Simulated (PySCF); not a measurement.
# MP2/3-21G run of C4H4O (furan)

What is the vertical singlet–triplet gap of C4H4O (furan) at MP2/3-21G? 

Program for the calculation: PySCF 2.14.0.

**Experimental background.**

Furan is a planar aromatic ring of four carbon atoms and one oxygen, with C₂ᵥ symmetry. The atoms are numbered from oxygen, so that C2 and C5 are the α carbons and C3 and C4 the β carbons.

A compiled substitution structure from microwave spectroscopy has C–O bonds of 1.362 Å, C2–C3 bonds of 1.361 Å, a C3–C4 bond of 1.431 Å and a C–O–C angle of 106.6° [6]. Substitution lengths contain residual vibrational effects and can differ from equilibrium ones by a few thousandths of an ångström. The C3–C4 bond is clearly the longest in the ring, but the 0.001 Å between C–O and C2–C3 does not settle their order at equilibrium. The electric dipole moment is given in a reference work as 0.66 D [5].

The first ionisation energy is listed in reference works as 8.88 eV [2] and 8.883 eV [3], which are the same to within rounding. A compiled O 1s binding energy from X-ray photoelectron spectroscopy is 539.4 ± 0.2 eV [4].

At the carbon K-edge, the static X-ray absorption spectrum of un-pumped furan gas, taken in transmission with an attosecond high-harmonic source, has a double peak at about 285.6 and 286.5 eV [7]. The two peaks are assigned to C 1s → π* transitions of the two inequivalent kinds of carbon [7]. They are excitation energies, to be compared with core-excited states and not with C 1s ionisation energies. Their separation is about 0.9 eV.

Positrons bind to the molecule with an energy of 52 ± 5 meV, derived from the shift of the C–H stretch resonance in the energy-resolved annihilation spectrum of the gas [1].

Sources

[1] "Positron annihilation and binding in aromatic and other ring molecules" (2023, arXiv:2312.02779)
[2] a printed reference work, on atmospheric pressure photoionization in mass spectrometry
[3] a printed reference work, on ionisation energies and formation enthalpies of molecules
[4] a printed reference work, on core-level binding energies of small gas molecules
[5] a printed reference work, on electric dipole moments of carbon-containing molecules
[6] a printed reference work, on microwave structures of aromatic five-membered ring molecules
[7] "Non-Adiabatic Electronic and Vibrational Ring-Opening Dynamics resolved with Attosecond Core-Level Spectroscopy" (2022, arXiv:2209.04330)

The runs below aren't set against these values.

## (1) The system as given

C4H4O: 9 atoms, total charge 0, spin state singlet. As SMILES, `c1ccoc1`. The coordinates come from a PBE0-D4/def2-TZVP relaxation.

Bond lengths: C1–C2 1.427 Å, C2–C3 1.353 Å, C3–O4 1.351 Å, C1–C5 1.353 Å, O4–C5 1.351 Å, C1–H6 1.078 Å, C2–H7 1.078 Å, C3–H8 1.077 Å, C5–H9 1.077 Å. Some angles: C1–C2–C3 106.0°, C2–C1–C5 106.0°, C2–C3–O4 110.5°, C3–O4–C5 107.0°, C1–C5–O4 110.5°, C1–C2–H7 127.6°, C3–C2–H7 126.5°, C2–C1–H6 127.6°, C5–C1–H6 126.5°, C2–C3–H8 133.4°.

## (2) The energy at MP2/3-21G

input.py

```python
from pyscf import gto, mp

system = gto.M(
    atom='''
C    0.281100   0.977400  -0.084000
C    0.817600  -0.248800  -0.579600
C   -0.000500  -1.224800  -0.122600
O   -1.001000  -0.697400   0.616400
C   -0.817300   0.641100   0.630900
H    0.663600   1.973100  -0.240900
H    1.694300  -0.382300  -1.192800
H   -0.006600  -2.296600  -0.230700
H   -1.542600   1.212000   1.186300
''',
    spin=0,
    max_memory=1860,
    basis='3-21g',
    verbose=3,
)

myscf = system.RHF()
myscf.conv_tol = 1e-10
myscf.kernel()
if not myscf.converged:
    myscf = myscf.newton().run(myscf.mo_coeff, myscf.mo_occ)

pt = mp.MP2(myscf, frozen=5).run()
e_tot = pt.e_tot
print('Final energy', e_tot)
```

Launch:

```console
OMP_NUM_THREADS=1 python input.py
```

Output:

```text
converged SCF energy = -227.34737537047
E(RMP2) = -227.815142771278  E_corr = -0.467767400807169
E(SCS-RMP2) = -227.80701958655  E_corr = -0.459644216079446
Final energy -227.81514277127758
```

It took 1.1 s on 1 thread of Arm Neoverse V1, shared host; peak memory 0.13 GiB.

## (3) The triplet at the same level

run.py

```python
from pyscf import gto, mp

mol = gto.Mole()
mol.atom = [
    ('C', (0.281100, 0.977400, -0.084000)),
    ('C', (0.817600, -0.248800, -0.579600)),
    ('C', (-0.000500, -1.224800, -0.122600)),
    ('O', (-1.001000, -0.697400, 0.616400)),
    ('C', (-0.817300, 0.641100, 0.630900)),
    ('H', (0.663600, 1.973100, -0.240900)),
    ('H', (1.694300, -0.382300, -1.192800)),
    ('H', (-0.006600, -2.296600, -0.230700)),
    ('H', (-1.542600, 1.212000, 1.186300)),
]
mol.max_memory = 1860
mol.spin = 2
mol.verbose = 3
mol.basis = '3-21g'
mol.charge = 0
mol.build()

mf = mol.UHF()
mf.conv_tol = 1e-10
mf.kernel()
if not mf.converged:
    mf = mf.newton().run(mf.mo_coeff, mf.mo_occ)

pt = mp.MP2(mf, frozen=5).run()
e_tot = pt.e_tot
print('E(%s) = %.9f' % ('MP2', e_tot))
```

Launch:

```console
OMP_NUM_THREADS=1 python run.py
```

Output:

```text
WARN: HOMO 0.0822778248816216 >= LUMO -0.186519829359054

converged SCF energy = -227.208620442631  <S^2> = 2.0186046  2S+1 = 3.0123776
E(UMP2) = -227.632494777824  E_corr = -0.423874335193029
E(SCS-UMP2) = -227.627114798245  E_corr = -0.418494355613993
E(MP2) = -227.632494778
```

Wall time 1.3 s (1 thread of Arm Neoverse V1, shared host); peak memory 0.13 GiB.

## (4) What came out

At MP2/3-21G, 5 core orbitals frozen:

| quantity | value |
| --- | --- |
| singlet: total energy | -227.81514 Eh |
| singlet: dipole moment (Hartree–Fock density) | 0.97 D |
| singlet: HOMO energy (Hartree–Fock orbitals) | -8.86 eV |
| singlet: LUMO energy (Hartree–Fock orbitals) | 4.71 eV |
| singlet: HOMO–LUMO gap (Hartree–Fock orbitals) | 13.58 eV |
| singlet: correlation energy (5 core orbitals frozen) | -467.8 mEh |
| triplet: total energy | -227.63249 Eh |
| triplet: dipole moment (Hartree–Fock density) | 1.65 D |
| triplet: HOMO energy (Hartree–Fock orbitals) (highest over α and β) | -4.88 eV |
| triplet: LUMO energy (Hartree–Fock orbitals) (lowest over α and β) | 0.76 eV |
| triplet: correlation energy (5 core orbitals frozen) | -423.9 mEh |
| triplet: ⟨S²⟩ of the reference determinant | 2.019 |
| vertical energy of the triplet above the singlet | 4.970 eV |

**Reading.** At this shape the triplet lies 4.97 eV (115 kcal/mol) above the singlet. Mulliken charges (singlet) of the mean-field density run from -0.65 on O4 to +0.27 on H8. Mulliken charges (triplet) of the mean-field density run from -0.69 on O4 to +0.26 on H8; they depend strongly on the basis.
